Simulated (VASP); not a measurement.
# GaN (F-43m) in VASP: further runs

The runs below take GaN through single point, with LDA.

All numbers are computed with VASP 6.6.1; they aren't measurements. Logs are shortened: lines on timing, memory, paths and dates and some standing lists are left out, and cuts for length are marked.

**The experiment to reproduce.**

From a printed reference work, textbook, for a bulk crystal of GaN at 0 K: band gap 3.299 eV (direct).

The results are compared with them further down.

## 1. The structure

The structure is cubic, space group F-43m (No. 216). The conventional cell has a = 4.507 Å, b = 4.507 Å, c = 4.507 Å, α = 90.00°, β = 90.00°, γ = 90.00°. Ga (site symmetry -43m) is surrounded by 4 N at 1.95 Å. N (site symmetry -43m) is surrounded by 4 Ga at 1.95 Å.

The cell is a database's computed one.

## 2. Single point, LDA

INCAR reads:

```
SYSTEM = GaN
  PREC = Accurate
  ENCUT = 520
  EDIFF = 1E-7
  ISMEAR = 0
  SIGMA = 0.01
  LREAL = .FALSE.
  LASPH = .TRUE.
  NELM = 60
  ALGO = Normal
  ISIF = 2
  LWAVE = .FALSE.
  LCHARG = .FALSE.
  NBANDS = 16
  LUSENCCL = .FALSE.
```

KPOINTS reads:

```
Automatic mesh
0
G
  8 8 8
  0 0 0
```

POSCAR reads:

```
GaN
1.0
   -1.5934655626     -2.2535006115      1.5934655601
    1.5934655626     -2.2535006115      1.5934655601
    0.0000000000     -0.0000000035      3.1869311252
Ga N
1 1
Direct
    0.0000000000      0.0000000000      0.0000000000
    0.2500000000      0.2500000000      0.2500000000
```

Potentials or basis: VASP PAW LDA potentials, release 64 (Ga_d, N).

Launch:

```bash
$ cat potpaw_LDA.64/Ga_d/POTCAR potpaw_LDA.64/N/POTCAR > POTCAR
$ mpirun -np 1 vasp_std > vasp.out
```

OUTCAR:

```text
SYSTEM = GaN
   PREC = Accurate
   ENCUT = 520
   EDIFF = 1E-7
   ISMEAR = 0
   LREAL = .FALSE.
   LASPH = .TRUE.
   NELM = 60
   ISIF = 2

 ion  position               nearest neighbor table
   1  0.000  0.000  0.000-   2 1.95   2 1.95   2 1.95   2 1.95
   2  0.250  0.250  0.250-   1 1.95   1 1.95   1 1.95   1 1.95

  LATTYP: Found a face centered cubic cell.
 ALAT       =     4.5070012195

  Lattice vectors:

 A1 = (  -1.5934655626,  -2.2535006115,   1.5934655601)
 A2 = (   1.5934655626,  -2.2535006115,   1.5934655601)
 A3 = (   0.0000000000,  -0.0000000035,   3.1869311252)

Analysis of symmetry for initial positions (statically):
=====================================================================
 Subroutine PRICEL returns:
 Original cell was already a primitive cell.

 Routine SETGRP: Setting up the symmetry group for a
 face centered cubic supercell.

 Subroutine GETGRP returns: Found 24 space group operations
 (whereof 24 operations were pure point group operations)
 out of a pool of 48 trial point group operations.

The static configuration has the point symmetry T_d .

Analysis of symmetry for dynamics (positions and initial velocities):
=====================================================================
 Subroutine PRICEL returns:
 Original cell was already a primitive cell.

 Routine SETGRP: Setting up the symmetry group for a
 face centered cubic supercell.

 Subroutine GETGRP returns: Found 24 space group operations
 (whereof 24 operations were pure point group operations)
 out of a pool of 48 trial point group operations.

The dynamic configuration has the point symmetry T_d .

 Subroutine INISYM returns: Found 24 space group operations
 (whereof 24 operations are pure point group operations),
 and found     1 'primitive' translations

----------------------------------------------------------------------------------------

                                     Primitive cell

  volume of cell :      22.8877

  direct lattice vectors                    reciprocal lattice vectors
    -1.593465563 -2.253500611  1.593465560    -0.313781491 -0.221877020 -0.000000000
     1.593465563 -2.253500611  1.593465560     0.313781491 -0.221877020 -0.000000000
     0.000000000 -0.000000003  3.186931125     0.000000000  0.221877020  0.313781491

  length of vectors
     3.186931125  3.186931125  3.186931125     0.384302272  0.384302272  0.384302272

  position of ions in fractional coordinates (direct lattice)
     0.000000000  0.000000000  0.000000000
     0.250000000  0.250000000  0.250000000

  ion indices of the primitive-cell ions
   primitive index   ion index
                 1           1
                 2           2

----------------------------------------------------------------------------------------

 KPOINTS: Automatic mesh

Automatic generation of k-mesh.
 Grid dimensions read from file:
 generate k-points for:    8    8    8

 Generating k-lattice:

  Cartesian coordinates                     Fractional coordinates (reciprocal lattice)
    -0.039222686 -0.027734628 -0.000000000     0.125000000  0.000000000 -0.000000000
     0.039222686 -0.027734628 -0.000000000     0.000000000  0.125000000 -0.000000000
     0.000000000  0.027734627  0.039222686     0.000000000  0.000000000  0.125000000

  Length of vectors
     0.048037784  0.048037784  0.048037784

  Shift w.r.t. Gamma in fractional coordinates (k-lattice)
     0.000000000  0.000000000  0.000000000

 Subroutine IBZKPT returns following result:
 ===========================================

 Found     29 irreducible k-points:

 Following reciprocal coordinates:
            Coordinates               Weight
  0.000000  0.000000  0.000000      1.000000
  0.125000  0.000000  0.000000      8.000000
  0.250000  0.000000  0.000000      8.000000
  0.375000  0.000000  0.000000      8.000000
  0.500000  0.000000  0.000000      4.000000
  0.125000  0.125000  0.000000      6.000000
[... 16 lines left out ...]
  0.500000  0.250000  0.125000     48.000000
 -0.375000  0.250000  0.125000     24.000000
 [... further k-points ...]
   k-points           NKPTS =     29   k-points in BZ     NKDIM =     29   number of bands    NBANDS=     16
   number of dos      NEDOS =    301   number of ions     NIONS =      2
   total plane-waves  NPLWV =  13824
   dimension x,y,z NGX =    24 NGY =   24 NGZ =   24
   dimension x,y,z NGXF=    48 NGYF=   48 NGZF=   48
   ions per type =               1   1
   NGX,Y,Z   is equivalent  to a cutoff of  12.52, 12.52, 12.52 a.u.
   NGXF,Y,Z  is equivalent  to a cutoff of  25.04, 25.04, 25.04 a.u.
 SYSTEM =  GaN
   PREC   = accura    normal or accurate (medium, high low for compatibility)
   ISTART =      0    job   : 0-new  1-cont  2-samecut
   ICHARG =      2    charge: 1-file 2-atom 10-const
   ISPIN  =      1    spin polarized calculation?
   LNONCOLLINEAR =      F non collinear calculations
   LSORBIT =      F    spin-orbit coupling
   LASPH  =      T    aspherical Exc in radial PAW
   ENCUT  =  520.0 eV  38.22 Ry    6.18 a.u.   5.93  5.93  5.93*2*pi/ulx,y,z
   NELM   =     60;   NELMIN=  2; NELMDL= -5     # of ELM steps
   EDIFF  = 0.1E-06   stopping-criterion for ELM
   LREAL  =      F    real-space projection
   EDIFFG = 0.1E-05   stopping-criterion for IOM
   NSW    =      0    number of steps for IOM
   IBRION =     -1    ionic relax: 0-MD 1-quasi-New 2-CG
   NFREE  =      0    steps in history (QN), initial steepest desc. (CG)
   ISIF   =      2    stress and relaxation
   ISYM   =      2    0-nonsym 1-usesym 2-fastsym
   POTIM  = 0.5000    time-step for ionic-motion
   TEBEG  =    0.0;   TEEND  =   0.0 temperature during run
   PSTRESS=    0.0 pullay stress
   NELECT =      18.0000    total number of electrons
   NUPDOWN=      -1.0000    fix difference up-down
   EMIN   =  10.00;   EMAX   =-10.00  energy-range for DOS
   EFERMI =   0.00;   METHOD = LEGACY
   ISMEAR =     0;   SIGMA  =   0.01  broadening in eV -4-tet -1-fermi 0-gaus
   EFERMI_NEDOS =   21; number of points for ismear=-14 and -15
   IALGO  =     38    algorithm
   IMIX   =      4    mixing-type and parameters
     AMIX     =   0.40;   BMIX     =  1.00
     AMIX_MAG =   1.60;   BMIX_MAG =  1.00
  volume/ion in A,a.u.               =      11.44        77.23
  Fermi-wavevector in a.u.,A,eV,Ry     =   1.511117  2.855596 31.068543  2.283473
  Thomas-Fermi vector in A             =   2.621216
   LORBIT       =      0    0 simple, 1 ext, 2 COOP (PROOUT), +10 PAW based schemes
   GGA     = CA    functional components
   LHFCALC =     F    Hartree Fock is set to
   AEXX    =    0.0000 exact exchange contribution
   IVDW    =     0    specifies the selected vdW correction
   LEPSILON=     F    determine dielectric tensor
   LRPA    =     F    only Hartree local field effects (RPA)
 non-spin polarized calculation
 Gauss-broadening in eV      SIGMA  =   0.01
  energy-cutoff  :      520.00
  volume of cell :       22.89
 maximum number of plane-waves:       636
   NGX = 11   NGY = 11   NGZ = 11

 number of electron      18.0000002 magnetization

 Free energy of the ion-electron system (eV)
  ---------------------------------------------------
  ext. energy  EPLUGINS =         0.00000000
  ---------------------------------------------------
  free energy    TOTEN  =       -13.93260921 eV

  energy without entropy =      -13.93260921  energy(sigma->0) =      -13.93260921

 E-fermi :   5.1676     XC(G=0): -12.1182

 val. band max:        5.0313136366   @ k =   0.0000   0.0000   0.0000
 cond. band min:       6.7787744317   @ k =   0.0000   0.0000   0.0000
 fundamental gap:      1.7474607951
 Fermi energy:         5.1675926048

 k-point     1 :       0.0000    0.0000    0.0000
  band No.  band energies     occupation
      1     -10.7717      2.00000
      2      -8.5221      2.00000
      3      -8.5221      2.00000
      4      -8.5221      2.00000
      5      -8.2042      2.00000
      6      -8.2042      2.00000
[... 8 lines left out ...]
     15      23.7124      0.00000
     16      23.7124      0.00000

 k-point     2 :       0.1250    0.0000    0.0000
  band No.  band energies     occupation
      1     -10.6021      2.00000
      2      -8.5016      2.00000
      3      -8.5016      2.00000
      4      -8.4543      2.00000
      5      -8.2058      2.00000
      6      -8.2058      2.00000
[... 8 lines left out ...]
     15      22.1624      0.00000
     16      22.1624      0.00000

 k-point     3 :       0.2500    0.0000    0.0000
  band No.  band energies     occupation
      1     -10.2363      2.00000
      2      -8.4614      2.00000
      3      -8.4614      2.00000
      4      -8.1994      2.00000
      5      -8.1994      2.00000
      6      -8.1278      2.00000
[... 8 lines left out ...]
     15      21.7684      0.00000
     16      21.7684      0.00000

 k-point     4 :       0.3750    0.0000    0.0000
  band No.  band energies     occupation
      1      -9.9844      2.00000
      2      -8.4391      2.00000
      3      -8.4391      2.00000
      4      -8.1735      2.00000
      5      -8.1735      2.00000
      6      -7.3792      2.00000
[... 8 lines left out ...]
     15      23.1424      0.00000
     16      23.1424      0.00000
[... 324 lines left out ...]
 k-point    22 :       0.3750    0.2500    0.1250
  band No.  band energies     occupation
      1     -10.0210      2.00000
      2      -8.4182      2.00000
      3      -8.3989      2.00000
      4      -8.2844      2.00000
      5      -8.1755      2.00000
      6      -7.7388      2.00000
[... 8 lines left out ...]
     15      23.9840      0.00000
     16      26.1746      0.00000

 k-point    23 :       0.5000    0.2500    0.1250
  band No.  band energies     occupation
      1      -9.8702      2.00000
      2      -8.4137      2.00000
      3      -8.3679      2.00000
      4      -8.2512      2.00000
      5      -8.1693      2.00000
      6      -6.9789      2.00000
[... 8 lines left out ...]
     15      24.0538      0.00000
     16      26.0098      0.00000

 k-point    24 :      -0.3750    0.2500    0.1250
  band No.  band energies     occupation
      1      -9.8291      2.00000
      2      -8.4195      2.00000
      3      -8.3565      2.00000
      4      -8.2245      2.00000
      5      -8.1710      2.00000
      6      -6.4836      2.00000
[... 8 lines left out ...]
     15      23.6684      0.00000
     16      25.9214      0.00000

 [... further k-points ...]
[... 5 lines left out ...]
  --------------------------------------------------------------------------------------
  -------------------------------------------------------------------------------------
  Total       -0.7906839     -0.7906839     -0.7906839     -0.0000000     -0.0000000     -0.0000000
  in kB      -55.3490851    -55.3490850    -55.3490851     -0.0000000     -0.0000000     -0.0000000
  external PRESSURE =     -55.3490850 kB  Pullay stress =       0.0000000 kB

 VOLUME and BASIS-vectors are now :
 -----------------------------------------------------------------------------
  energy-cutoff  :      520.00
  volume of cell :       22.89
      direct lattice vectors                 reciprocal lattice vectors
    -1.593465563 -2.253500611  1.593465560    -0.313781491 -0.221877020 -0.000000000
     1.593465563 -2.253500611  1.593465560     0.313781491 -0.221877020 -0.000000000
     0.000000000 -0.000000003  3.186931125     0.000000000  0.221877020  0.313781491

 POSITION                                       TOTAL-FORCE (eV/Angst)
 -----------------------------------------------------------------------------------
      0.00000     -0.00000      0.00000        -0.000000     -0.000000      0.000000
      0.00000     -1.12675      1.59347         0.000000      0.000000     -0.000000
 -----------------------------------------------------------------------------------
    total drift:                               -0.000000     -0.000002      0.000003

  FREE ENERGIE OF THE ION-ELECTRON SYSTEM (eV)
  ---------------------------------------------------
  free  energy   TOTEN  =       -13.9326092122 eV

  energy  without entropy=      -13.9326092122  energy(sigma->0) =      -13.93260921
```

Run time: 31 s. Hardware: 1 × NVIDIA H100 80GB with 1 thread of AMD EPYC 7R13 (Zen 3), shared host; peak memory 1.2 GiB.

Results:

- Free energy: -13.9326 eV
- Pressure: -5.5 GPa
- Band gap on the k mesh: 1.75 eV, direct

[end of part 1 of 2]
